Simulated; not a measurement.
**LaS (rocksalt): from the first guess to the electronic structure**

Task: find the zero-pressure cell of LaS (rocksalt) and describe its electrons.

Method: DFT PBE, scalar-relativistic, plane waves, PAW.

2 further runs of the same task are left out: 1 that didn't finish, 1 set aside as unsound or not needed.

**Experimental background.**

Synchrotron X-ray diffraction on LaS powder at ambient pressure gives a cubic lattice constant of 5.852 Å [5]. A polycrystalline, partly amorphous film about 1 micron thick, grown on Si(100) by pulsed laser deposition at 100 °C, gives 5.863 ± 0.007 Å by X-ray diffraction, which its source calls close to the bulk value of 5.857 ± 0.002 Å [4]. The powder value is the better reference for the bulk crystal. Compiled densities are 5.61 g/cm³ (X-ray, from work of 1964) [7], 5.75 g/cm³ [6] and 5.86 g/cm³ (X-ray, from work of 1957) [8]. The powder lattice constant implies about 5.7 g/cm³, so the first is about 1% low and the last, about 3% high, is doubtful. The compiled linear thermal expansion coefficient is 11.6 × 10⁻⁶ /K at room temperature [3]. Under pressure, powder in a diamond anvil cell transforms from the NaCl type to the CsCl type at 27–28 GPa, as seen by synchrotron diffraction [5].

Raman scattering at 295 K, excited at 488 nm in a polycrystalline film on InP(100), shows a disorder-induced acoustic peak at about 86 cm⁻¹ and a shoulder at about 108 cm⁻¹ [4]. With the help of neutron-measured phonon dispersion, the peak is assigned primarily to transverse and longitudinal acoustic phonons at X and K, and the shoulder mainly to those at L [4]. Both therefore belong beside calculated zone-boundary acoustic frequencies, not zone-centre modes. Reference works give a standard formation enthalpy of −456.0 kJ/mol [1, 2], a standard entropy of 73.2 J/(mol K) [2] and a molar heat capacity of 59.0 J/(K mol) at 298.15 K [1]. The heat capacity is doubtful, as it lies well above the Dulong–Petit limit of roughly 50 J/(K mol) for two atoms per formula unit, and LaS has no 4f electrons to account for the excess. Rare-earth monosulfides can depart from 1:1 stoichiometry, and these compiled figures are not fine tests of a calculation.

Sources

[1] a printed reference work, on standard thermochemical properties of inorganic substances
[2] a printed reference work, on standard thermodynamic properties of inorganic substances
[3] a printed reference work, on thermal expansion coefficients of inorganic crystals
[4] "Rare-earth monosulfides as durable and efficient cold cathodes" (2011, arXiv:1107.2547)
[5] "Elastic constants and high-pressure structural transitions in lanthanum monochalcogenides from experiment and theory" (2007, arXiv:cond-mat/0701778)
[6] a printed reference work, on gas porosity and non-metallic inclusions in castings
[7] a printed reference work, on densities of silicides, phosphides and sulfides
[8] a printed reference work, on densities of refractory silicides, phosphides and sulfides

The values used for the comparison:

“Elastic constants and high-pressure structural transitions in lanthanum monochalcogenides from experiment and theory”, 2007, arxiv:cond-mat/0701778 reports, for a powder of LaS: lattice constant a 5.852 Å.

How close the calculation comes is told below.

## (1) Starting point

It takes space group Fm-3m (No. 225, cubic). Conventional cell: a = 5.861 Å, b = 5.861 Å, c = 5.861 Å, α = 90.00°, β = 90.00°, γ = 90.00°. La (site symmetry m-3m) is surrounded by 6 S at 2.93 Å. S (site symmetry m-3m) has 6 La at 2.93 Å as nearest neighbours.

Coordinates:

```
CELL_PARAMETERS angstrom
0.00000 2.93071 2.93071
2.93071 0.00000 2.93071
2.93071 2.93071 0.00000
ATOMIC_POSITIONS crystal
La 0.50000 0.50000 0.50000
S 0.00000 0.00000 0.00000
```

## (2) At the starting volume

Contents of input.yaml:

```yaml
crystal:
  lattice:
    - [0.0, 2.9307062698, 2.9307062698]
    - [2.9307062698, 0.0, 2.9307062698]
    - [2.9307062698, 2.9307062698, 0.0]
  atoms:
    - { symbol: La, position: [0.5, 0.5, 0.5] }
    - { symbol: S, position: [0.0, 0.0, 0.0] }
basis:
  ecutwfc: 420
  ecutrho_ratio: 4
kpoints:
  mp_grid: { grid: [10, 10, 10] }
hamiltonian:
  xc: pbe
scf:
  occupations: { method: gaussian, width: 0.05 }
output:
  forces: true
  stress: true
  eigenvalues: true
```

Launch:

```
$ dft run input.yaml --threads 2 --pin off --max-ram 3072MiB --backend cpu --events-out ev --progress --plain --runs-dir out
```

Log (excerpt; [...] marks lines left out):

```text
Warning: RAYON_NUM_THREADS=2 ignored (pool sized by the plan → 2); use --threads N
[...]
Pseudopotentials: kind: paw
Pseudopotential: La, paw, valence charge 11, recommended cutoff 420 eV (normal), La.paw
Pseudopotential: S, paw, valence charge 6, recommended cutoff 420 eV (normal), S.paw
Functional definition: PBE
[...]
Crystal: 2 atoms, lattice volume = 50.344 Å³
Basis set: ecut = 420 eV, 941 PW (Γ), exchange–correlation on 60×60×60 points (8 copies of the dense FFT grid, shifted against one another)
Bands: 13, of which v1, the nominal top of the filled ones, is band 9 counted from 1 (8 counted from 0)
Symmetry: 48 space group operations
Space group: Fm-3m (ITA 225), of the structure as read, at distance tolerance 3.7e-5 Å
k-points: 47 of 1000
[...]
SCF iter   1: F=—  HF=-7156.498610 eV  |F-HF|=—  |Δ(HF+E_count)|=         —  Δρ=1.28e-3  dr2=6.18e-4  ethr=1.77e-3  ⟨swp⟩=4.4  Hψ=3075  notcnv=0
[...]
SCF iter   6: F=-7156.497731 eV  HF=-7156.497731 eV  |F-HF|=2.39e-9  |Δ(HF+E_count)|=   6.63e-8  Δρ=2.68e-6  dr2=3.46e-9  ethr=4.44e-10  ⟨swp⟩=3.0  Hψ=2345  notcnv=0
[...]
SCF converged after 6 iterations
Free energy (F): -7156.497731 eV
[...]
E sigma→0 (E₀):  -7156.497396 eV
Entropy (-TS):   -0.000669 eV (-0.334 meV/atom)
Fermi energy:    11.736298 eV
[...]
--- Forces (eV/Å), atoms counted from 1 ---
  atom   1  La     0.00000000    -0.00000000    -0.00000000
  atom   2  S     -0.00000000     0.00000000     0.00000000
[...]
--- Stress (GPa, compression-positive) ---
        0.879946      -0.000000      -0.000000
       -0.000000       0.879946       0.000000
        0.000000       0.000000       0.879946
  P = ⅓ Tr σ = 0.8799 GPa (8.799 kbar)
--- Band table (eV; the first three rows and the last of 47) ---
  k-point 0: bands = ["-21.3760", "-4.8893", "-4.8893", "-4.8893", "-2.2160", "8.4251", "8.4251", "8.4251", "11.9043", "11.9043", "11.9043", "12.8668", "12.8668"]
[...]
```

Wall time 1.9 s (2 threads of Arm Neoverse N1, shared host); peak memory 0.34 GiB.

This gives: volume 25.172 Å³/atom, pressure 0.88 GPa, metallic.

## (3) Volume 25.320 Å³/atom

input.yaml, as its differences from that of step 2:

```diff
@@ -2,5 +2,5 @@
   lattice:
-    - [0.0, 2.9307062698, 2.9307062698]
-    - [2.9307062698, 0.0, 2.9307062698]
-    - [2.9307062698, 2.9307062698, 0.0]
+    - [0.0, 2.9364259044, 2.9364259044]
+    - [2.9364259044, 0.0, 2.9364259044]
+    - [2.9364259044, 2.9364259044, 0.0]
   atoms:
```

Launch:

```
$ dft run input.yaml --threads 2 --pin off --max-ram 3072MiB --backend cpu --events-out ev --progress --plain --runs-dir out
```

Log (excerpt; [...] marks lines left out):

```text
Warning: RAYON_NUM_THREADS=2 ignored (pool sized by the plan → 2); use --threads N
[...]
[... 4 set-up lines as earlier in the session ...]
[...]
Crystal: 2 atoms, lattice volume = 50.639 Å³
Basis set: ecut = 420 eV, 965 PW (Γ), exchange–correlation on 60×60×60 points (8 copies of the dense FFT grid, shifted against one another)
Bands: 13, of which v1, the nominal top of the filled ones, is band 9 counted from 1 (8 counted from 0)
[... 2 set-up lines as earlier in the session ...]
k-points: 47 of 1000
[...]
SCF iter   1: F=—  HF=-7156.499669 eV  |F-HF|=—  |Δ(HF+E_count)|=         —  Δρ=1.30e-3  dr2=6.64e-4  ethr=1.77e-3  ⟨swp⟩=4.3  Hψ=3079  notcnv=0
[...]
SCF iter   6: F=-7156.498902 eV  HF=-7156.498902 eV  |F-HF|=1.30e-9  |Δ(HF+E_count)|=   6.88e-8  Δρ=2.43e-6  dr2=2.78e-9  ethr=4.39e-10  ⟨swp⟩=3.0  Hψ=2350  notcnv=0
[...]
SCF converged after 6 iterations
Free energy (F): -7156.498902 eV
[...]
E sigma→0 (E₀):  -7156.498564 eV
Entropy (-TS):   -0.000677 eV (-0.338 meV/atom)
Fermi energy:    11.664061 eV
[...]
--- Forces (eV/Å), atoms counted from 1 ---
  atom   1  La     0.00000000    -0.00000000    -0.00000000
  atom   2  S     -0.00000000     0.00000000     0.00000000
[...]
--- Stress (GPa, compression-positive) ---
        0.393852      -0.000000       0.000000
       -0.000000       0.393852      -0.000000
        0.000000      -0.000000       0.393852
  P = ⅓ Tr σ = 0.3939 GPa (3.939 kbar)
--- Band table (eV; the first three rows and the last of 47) ---
  k-point 0: bands = ["-21.4686", "-4.9835", "-4.9835", "-4.9835", "-2.2799", "8.3526", "8.3526", "8.3526", "11.8328", "11.8328", "11.8328", "12.7887", "12.7887"]
[...]
```

Run time: 1.9 s. Hardware: 2 threads of Arm Neoverse N1, shared host; peak memory 0.34 GiB.

Read off: volume 25.320 Å³/atom, pressure 0.39 GPa, a metal on this mesh.

## (4) Next volume: 25.443 Å³/atom

input.yaml, as its differences from that of step 3:

```diff
@@ -2,5 +2,5 @@
   lattice:
-    - [0.0, 2.9364259044, 2.9364259044]
-    - [2.9364259044, 0.0, 2.9364259044]
-    - [2.9364259044, 2.9364259044, 0.0]
+    - [0.0, 2.9411816581, 2.9411816581]
+    - [2.9411816581, 0.0, 2.9411816581]
+    - [2.9411816581, 2.9411816581, 0.0]
   atoms:
```

Launch:

```
$ dft run input.yaml --threads 2 --pin off --max-ram 3072MiB --backend cpu --events-out ev --progress --plain --runs-dir out
```

Log (excerpt; [...] marks lines left out):

```text
Warning: RAYON_NUM_THREADS=2 ignored (pool sized by the plan → 2); use --threads N
[...]
[... 4 set-up lines as earlier in the session ...]
[...]
Crystal: 2 atoms, lattice volume = 50.886 Å³
Basis set: ecut = 420 eV, 965 PW (Γ), exchange–correlation on 60×60×60 points (8 copies of the dense FFT grid, shifted against one another)
Bands: 13, of which v1, the nominal top of the filled ones, is band 9 counted from 1 (8 counted from 0)
[... 2 set-up lines as earlier in the session ...]
k-points: 47 of 1000
[...]
SCF iter   1: F=—  HF=-7156.500002 eV  |F-HF|=—  |Δ(HF+E_count)|=         —  Δρ=1.30e-3  dr2=6.78e-4  ethr=1.77e-3  ⟨swp⟩=4.3  Hψ=3066  notcnv=0
[...]
SCF iter   6: F=-7156.499204 eV  HF=-7156.499204 eV  |F-HF|=4.04e-9  |Δ(HF+E_count)|=   7.47e-8  Δρ=2.98e-6  dr2=4.17e-9  ethr=4.96e-10  ⟨swp⟩=3.2  Hψ=2370  notcnv=0
[...]
SCF converged after 6 iterations
Free energy (F): -7156.499204 eV
[...]
E sigma→0 (E₀):  -7156.498862 eV
Entropy (-TS):   -0.000684 eV (-0.342 meV/atom)
Fermi energy:    11.604319 eV
[...]
--- Forces (eV/Å), atoms counted from 1 ---
  atom   1  La     0.00000000    -0.00000000     0.00000000
  atom   2  S     -0.00000000     0.00000000    -0.00000000
[...]
--- Stress (GPa, compression-positive) ---
       -0.000090      -0.000000       0.000000
        0.000000      -0.000090       0.000000
        0.000000      -0.000000      -0.000090
  P = ⅓ Tr σ = -0.0001 GPa (-0.001 kbar)
--- Band table (eV; the first three rows and the last of 47) ---
  k-point 0: bands = ["-21.5452", "-5.0614", "-5.0614", "-5.0614", "-2.3326", "8.2927", "8.2927", "8.2927", "11.7737", "11.7737", "11.7737", "12.7241", "12.7241"]
[...]
```

Run time: 1.9 s. Hardware: 2 threads of Arm Neoverse N1, shared host; peak memory 0.34 GiB.

In short: volume 25.443 Å³/atom, pressure 0.00 GPa, metallic.

## (5) The way to zero pressure

| step | level | mesh | relaxed | volume (Å³/atom) | pressure (GPa) |
| --- | --- | --- | --- | --- | --- |
| 2 | PBE | 10×10×10 | nothing | 25.172 | 0.88 |
| 3 | PBE | 10×10×10 | nothing | 25.320 | 0.39 |
| 4 | PBE | 10×10×10 | nothing | 25.443 | 0.00 |

The cell before and after:

| cell as typed | before | after | change |
| --- | --- | --- | --- |
| a (Å) | 4.145 | 4.159 | +0.4 % |
| b (Å) | 4.145 | 4.159 | +0.4 % |
| c (Å) | 4.145 | 4.159 | +0.4 % |
| volume (Å³/atom) | 25.172 | 25.443 | +1.1 % |
| shortest distance (Å) | 2.931 | 2.941 | +0.4 % |
| space group | Fm-3m | Fm-3m | same |

(Continued in part 2 of 2.)
